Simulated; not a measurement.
# Lutetium, hcp under LDA: convergence with the plane-wave cutoff

A convergence test of the plane-wave cutoff. The geometry was relaxed under LDA beforehand and stays fixed; 9 values are run, from 150 to 800 eV. Wanted are the values from which on the energy stays within 10 and 1 meV/atom, and the pressure within 0.5 GPa, of the last run. Within the series other settings stay, but some runs also write fields, which adds to their time. Spin polarisation is left out.

Computed with an electronic-structure code (DFT LDA, plane waves with PAW, scalar-relativistic, unless a step says otherwise).

### 1 The system as given

The structure is hexagonal, space group P6_3/mmc (No. 194). Conventional cell: a = 3.382 Å, b = 3.382 Å, c = 5.252 Å, α = 90.00°, β = 90.00°, γ = 120.00°. Lu (site symmetry -6m2) is surrounded by 12 Lu at 3.27 to 3.38 Å.

Coordinates:

```
Lu
1.0
     3.38239    0.00000    0.00000
    -1.69120    2.92924    0.00000
     0.00000    0.00000    5.25241
Lu
2
Cartesian
  0.0000 1.9528 1.3131
  1.6912 0.9764 3.9393
```

### 2 A run at the usual settings, for scale

The input, input.yaml:

```yaml
crystal:
  lattice:
    - [3.3823924653, 0.0, 0.0]
    - [-1.6911962327, 2.9292378005, 0.0]
    - [0.0, 0.0, 5.2524129119]
  atoms:
    - { symbol: Lu, position: [0.3333333333, 0.6666666667, 0.25] }
    - { symbol: Lu, position: [0.6666666667, 0.3333333333, 0.75] }
hamiltonian:
  xc: lda
  pseudopotentials:
    kind: paw
    paw:
      Lu: "pseudopotentials/Lu.paw"
basis:
  ecutwfc: 420
  fft_grid_basis: typed
kpoints:
  mp_grid: { grid: [18, 18, 10], shift: [0, 0, 0] }
magnetization:
  spin_polarized: false
scf:
  occupations: { method: fermi_dirac, width: 0.1 }
  lower_state_search: "off"
output:
  stress: true
```

Run with:

```console
$ dft run input.yaml --threads 2 --pin off --max-ram 5120MiB --backend cpu --events-out ev --progress --plain --runs-dir out
```

### 3 Cutoff 150 eV

The run at 150 eV.

Edit input.yaml of step 2 so:

```diff
@@ -15,6 +15,6 @@
 basis:
-  ecutwfc: 420
+  ecutwfc: 150
   fft_grid_basis: typed
 kpoints:
-  mp_grid: { grid: [18, 18, 10], shift: [0, 0, 0] }
+  mp_grid: { grid: [11, 11, 6], shift: [0, 0, 0] }
 magnetization:
@@ -26 +26,5 @@
   stress: true
+  write_density: true
+  write_potential: true
+  elf: true
+  volumetric_format: npy
```

### 4 Cutoff 200 eV

The run at 200 eV.

Edit input.yaml of step 3 so:

```diff
@@ -15,3 +15,3 @@
 basis:
-  ecutwfc: 150
+  ecutwfc: 200
   fft_grid_basis: typed
@@ -26,5 +26 @@
   stress: true
-  write_density: true
-  write_potential: true
-  elf: true
-  volumetric_format: npy
```

### 5 Cutoff 250 eV

The run at 250 eV.

Edit input.yaml of step 4 so:

```diff
@@ -15,3 +15,3 @@
 basis:
-  ecutwfc: 200
+  ecutwfc: 250
   fft_grid_basis: typed
@@ -26 +26,5 @@
   stress: true
+  write_density: true
+  write_potential: true
+  elf: true
+  volumetric_format: npy
```

### 6 Cutoff 300 eV

The run at 300 eV.

Edit input.yaml of step 5 so:

```diff
@@ -15,3 +15,3 @@
 basis:
-  ecutwfc: 250
+  ecutwfc: 300
   fft_grid_basis: typed
@@ -26,5 +26 @@
   stress: true
-  write_density: true
-  write_potential: true
-  elf: true
-  volumetric_format: npy
```

### 7 Cutoff 350 eV

The run at 350 eV.

Edit input.yaml of step 6 so:

```diff
@@ -15,3 +15,3 @@
 basis:
-  ecutwfc: 300
+  ecutwfc: 350
   fft_grid_basis: typed
```

### 8 Cutoff 420 eV

The run at 420 eV.

Edit input.yaml of step 7 so:

```diff
@@ -15,3 +15,3 @@
 basis:
-  ecutwfc: 350
+  ecutwfc: 420
   fft_grid_basis: typed
```

### 9 Cutoff 500 eV

The run at 500 eV.

Edit input.yaml of step 8 so:

```diff
@@ -15,3 +15,3 @@
 basis:
-  ecutwfc: 420
+  ecutwfc: 500
   fft_grid_basis: typed
@@ -26 +26,5 @@
   stress: true
+  write_density: true
+  write_potential: true
+  elf: true
+  volumetric_format: npy
```

### 10 Cutoff 600 eV

The run at 600 eV.

Edit input.yaml of step 9 so:

```diff
@@ -15,3 +15,3 @@
 basis:
-  ecutwfc: 500
+  ecutwfc: 600
   fft_grid_basis: typed
```

### 11 Cutoff 800 eV

The run at 800 eV.

Edit input.yaml of step 10 so:

```diff
@@ -15,3 +15,3 @@
 basis:
-  ecutwfc: 600
+  ecutwfc: 800
   fft_grid_basis: typed
@@ -26,5 +26 @@
   stress: true
-  write_density: true
-  write_potential: true
-  elf: true
-  volumetric_format: npy
```

(Steps that only read results are left out.)

Before running it: what results should come out?

As calculated:

```
                                                                     quantity                                value
                                  E(σ → 0) stays within 10 meV/atom of 800 eV                       from 350 eV on
                                             E(σ → 0) stays within 1 meV/atom                       from 500 eV on
                                                pressure stays within 0.5 GPa                       from 300 eV on
                                                           pressure at 800 eV                            -0.03 GPa
                                              CPU time, dearest over cheapest                                  5.9
run at the usual settings (mesh 18×18×10 against the series' 11×11×6, 420 eV)  +2.9 meV/atom from 800 eV, 0.02 GPa
```

**Reading.** The far end, 150 eV, lies +42078 meV/atom and -30.1 GPa from the yardstick. The energy falls at each step up in cutoff, as the variational principle asks. Total energies within 1 meV/atom need 500 eV; differences between like structures often settle sooner. The cell taken over is 12 % smaller than the measured one (29.50 Å³/atom, COD), which weighs on all values here.

**Sources of the measured values.**

The values below are compiled ones from reference works and refer to bulk metal. The hcp phase is the stable form of lutetium at ambient pressure.

At 297 K the lattice constants are a = 3.5052 Å and c = 5.5494 Å [1], so the axial ratio lies below the ideal value for close-packed spheres. Thermal expansion, much stronger along c than along a, and zero-point motion make this cell larger than a static one, by roughly 0.3 % in mean length.

The density is given as 9.842 g/cm³ [3], as 9.84 g/cm³ [4], and as 9.842 g/cm³ at 20 °C [5]. These figures differ only in rounding, and they match the density implied by the cell. Because reference works often copy one another, the agreement is not independent confirmation.

The standard entropy at 298 K is 51.0 J/(mol K) [6]. The 4f shell of lutetium is full, so this entropy contains no contribution from disordered 4f moments. The standard enthalpy of sublimation to gaseous atoms is 427.6 kJ/mol [7].

The bulk modulus at room temperature is 47.6 GPa [2].

Lutetium readily dissolves hydrogen, which expands the lattice, so measured values depend on the purity of the metal. The compiled values suit a general comparison with calculation better than a fine test.

Sources

[1] a printed reference work, on crystal structure data of rare earth metals
[2] a printed reference work, on magnetic and structural properties of rare earth metals
[3] a printed reference work, on physical and magnetic constants of rare-earth metals
[4] a printed reference work, on magnetic properties of rare earth metals
[5] a printed reference work, on unit conversions and physical properties of metals
[6] a printed reference work, on thermodynamic properties of rare-earth metals
[7] a printed reference work, on standard thermodynamic properties of inorganic substances

Timing: 10 timed runs behind this (inputs of 2 atoms) needed 0.58 to 3.7 s of wall time each (median 1.5 s), on 2 threads of AMD EPYC 9R45 (Zen 5). The hosts were shared, and the program was a development build.
